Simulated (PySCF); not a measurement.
# MP2/SBKJC (core potential) run of HBr (hydrogen bromide)

Aim: the energy change on altering one bond length of HBr (hydrogen bromide) at MP2/SBKJC (core potential), from 2 runs. 

The calculation is run with PySCF 2.14.0.

12 further runs of the same task are left out: 3 that didn't finish, 9 set aside as unsound or not needed.

**What is known from experiment.**

Compiled equilibrium bond lengths of gaseous HBr are 0.1414 nm from spectroscopy [12] and 1.4145 Å from microwave spectroscopy [14]; a bond length of 1.41 Å is also tabulated [13]. Rotational constants were obtained from infrared line positions of the gas in an absorption cell, with a grating spectrometer that fully separated the lines of the two bromine isotopes [8]. For H⁷⁹Br, B₀ is 8.3516 ± 0.0001 cm⁻¹ and B₁ is 8.1190 ± 0.0001 cm⁻¹; for H⁸¹Br they are 8.3490 ± 0.0002 and 8.1165 ± 0.0002 cm⁻¹ [8]. The derived equilibrium constant of H⁷⁹Br, Bₑ = 8.4678 ± 0.0001 cm⁻¹ [8], is the one that corresponds to a calculated minimum-energy geometry. A compiled B of 8.46 cm⁻¹ [7] lies close to this equilibrium constant and well above B₀. The same infrared study places the fundamental of H⁷⁹Br at 2558.939 ± 0.001 cm⁻¹, and the first overtone at 5027.378 cm⁻¹ for H⁷⁹Br and 5026.636 cm⁻¹ for H⁸¹Br [8]. It also quotes a third overtone of H⁷⁹Br at 9694.495 cm⁻¹ from earlier photographic work [8]. Anharmonic analysis of the band centres gives a harmonic frequency ωₑ of 2649.855 cm⁻¹ for H⁷⁹Br [8]. Anharmonicity thus lowers the fundamental by about 91 cm⁻¹, and a harmonic calculation belongs beside ωₑ. Of the compiled stretching frequencies, 2558 cm⁻¹ for the vapour [18] matches the fundamental and 2650 cm⁻¹ [12] the harmonic value.

The compiled dissociation energies are 87.5 kcal/mol at 298 K [1], 87 kcal/mol [3] and 362 kJ/mol [2], which agree to within about 4 kJ/mol. A static well depth computed without spin-orbit coupling lies higher than the dissociation energy at absolute zero for two reasons: the zero-point energy of the molecule takes away about 16 kJ/mol, and the spin-orbit stabilisation of the free bromine atom about 15 kJ/mol more. At 298 K, thermal enthalpy restores about 4 kJ/mol. The enthalpy of formation of the gas from the elements is compiled as −36.2 kJ/mol [4, 5] and as −8.66 kcal/mol [6], the same value in different units; at 298 K the reference state of bromine is the liquid, so a calculation that starts from gaseous Br₂ must also include its vaporisation. The permanent dipole moment is compiled as 2.74 × 10⁻³⁰ C m [9], 0.82 D [10] and 0.827 D [11], which agree to about one per cent. Mean polarisability volumes are 3.49 Å³ from molar refraction [16], 3.58 × 10⁻²⁴ cm³ in an older compilation [15] and 3.61 × 10⁻²⁴ cm³ [17]; 1 Å³ equals 10⁻²⁴ cm³, so these values span 0.12 Å³. For the deuterated molecule DBr, the magnitude of the ⁷⁹Br nuclear quadrupole coupling is compiled as 533 MHz [19]. Comparison with a computed electric field gradient also requires the quadrupole moment of the ⁷⁹Br nucleus.

Sources

[1] a printed reference work, on bond dissociation energies of gaseous molecules
[2] a printed reference work, on chemical bonds, bond energies and intermolecular forces
[3] a printed reference work, on electronegativity, bond polarity and oxidation numbers
[4] a printed reference work, on thermochemical and physical properties of inorganic compounds
[5] a printed reference work, on standard thermodynamic data of elements and compounds
[6] a printed reference work, on heats and free energies of formation of compounds
[7] a printed reference work, on rotational energy levels and spectroscopy of linear molecules
[8] "Infrared Spectrum of Hydrobromic Aid" (1960, doi:10.6028/jres.064A.039)
[9] a printed reference work, on preparation and properties of halogens and hydrogen halides
[10] a printed reference work, on bond lengths and dipole moments of small molecules
[11] a printed reference work, on permittivity and dipole moments of gases
[12] a printed reference work, on molecular spectroscopy data for small molecules
[13] a printed reference work, on bond energies and bond lengths of simple molecules
[14] a printed reference work, on bond lengths and angles of gas-phase inorganic molecules
[15] a printed reference work, on heats of formation and intermolecular forces of molecules
[16] a printed reference work, on dipole moments and polarizabilities of small molecules
[17] a printed reference work, on molecular dipole moments, polarizabilities and electron affinities
[18] a printed reference work, on XH stretching frequencies of simple hydrides
[19] a printed reference work, on nuclear quadrupole coupling in diatomic halides

The runs below aren't set against these values.

## (1) The molecule

HBr has 2 atoms, charge 0, and is taken as a singlet. As SMILES, `Br`. The coordinates come from a PBE0-D4/def2-TZVP relaxation.

Bond lengths: Br1–H2 1.420 Å.

## (2) A single-point energy at MP2/SBKJC (core potential)

Contents of run.py:

```python
# Br
from pyscf import gto, mp

system = gto.Mole()
system.atom = 'Br -0.603220 0.217960 -0.305050; H 0.603220 -0.217960 0.305050'
system.max_memory = 1860
system.verbose = 3
system.basis = 'sbkjc'
system.ecp = {'Br': 'sbkjc'}
system.build()

mf = system.RHF()
mf.conv_tol = 1e-10
mf.kernel()
if not mf.converged:
    mf = mf.newton().run(mf.mo_coeff, mf.mo_occ)

pt = mp.MP2(mf).run()
e_tot = pt.e_tot
print('Final energy', e_tot)
```

On the command line:

```console
$ OMP_NUM_THREADS=1 python run.py
```

Log:

```text
converged SCF energy = -13.7053124581192
E(RMP2) = -13.7372222208567  E_corr = -0.0319097627375031
E(SCS-RMP2) = -13.7400460668348  E_corr = -0.034733608715644
Final energy -13.737222220856696
```

It took 0.72 s on 1 thread of Arm Neoverse V1, shared host; peak memory 0.12 GiB.

## (3) The distorted shape, same level

Contents of input.py:

```python
from pyscf import gto, scf, mp

mol = gto.Mole()
mol.atom = 'Br -2.050912 0.741051 -1.037152; H 0.603220 -0.217960 0.305050'
mol.basis = 'sbkjc'
mol.spin = 0
mol.ecp = {'Br': 'sbkjc'}
mol.max_memory = 1860
mol.verbose = 3
mol.build()

calc0 = scf.RHF(mol)
calc0.conv_tol = 1e-10
calc0.kernel()
if not calc0.converged:
    calc0 = calc0.newton().run(calc0.mo_coeff, calc0.mo_occ)

pt = mp.MP2(calc0).run()
etot = pt.e_tot
print('E = %.10f Eh' % etot)
```

On the command line:

```console
$ OMP_NUM_THREADS=1 python input.py
```

Log:

```text
converged SCF energy = -13.4997749588712
E(RMP2) = -13.5863296068195  E_corr = -0.0865546479482276
E(SCS-RMP2) = -13.5974310311083  E_corr = -0.0976560722370307
E = -13.5863296068 Eh
```

Run time: 0.78 s. Hardware: 1 thread of Arm Neoverse V1, shared host; peak memory 0.12 GiB.

## (4) Results

At MP2/SBKJC (core potential):

| quantity | value |
| --- | --- |
| first shape: total energy | -13.73722 Eh |
| first shape: dipole moment (Hartree–Fock density) | 1.52 D |
| first shape: HOMO energy (Hartree–Fock orbitals) | -11.83 eV |
| first shape: LUMO energy (Hartree–Fock orbitals) | 4.29 eV |
| first shape: HOMO–LUMO gap (Hartree–Fock orbitals) | 16.11 eV |
| first shape: correlation energy | -31.9 mEh |
| distorted shape: total energy | -13.58633 Eh |
| distorted shape: dipole moment (Hartree–Fock density) | 3.36 D |
| distorted shape: HOMO energy (Hartree–Fock orbitals) | -10.16 eV |
| distorted shape: LUMO energy (Hartree–Fock orbitals) | -3.88 eV |
| distorted shape: HOMO–LUMO gap (Hartree–Fock orbitals) | 6.28 eV |
| distorted shape: correlation energy | -86.6 mEh |
| energy change with the Br1–H2 bond stretched from 1.420 to 3.125 Å | 4.106 eV |

One bond (distorted shape) is far stretched, which a spin-restricted single reference describes badly; perturbation theory on it can break down and give far too much correlation. With the Br1–H2 bond stretched from 1.420 to 3.125 Å the energy rises by 4.11 eV (95 kcal/mol). The first shape isn't relaxed at this level, so the change isn't measured from a minimum. A restricted reference can't describe the breaking bond well at this length.
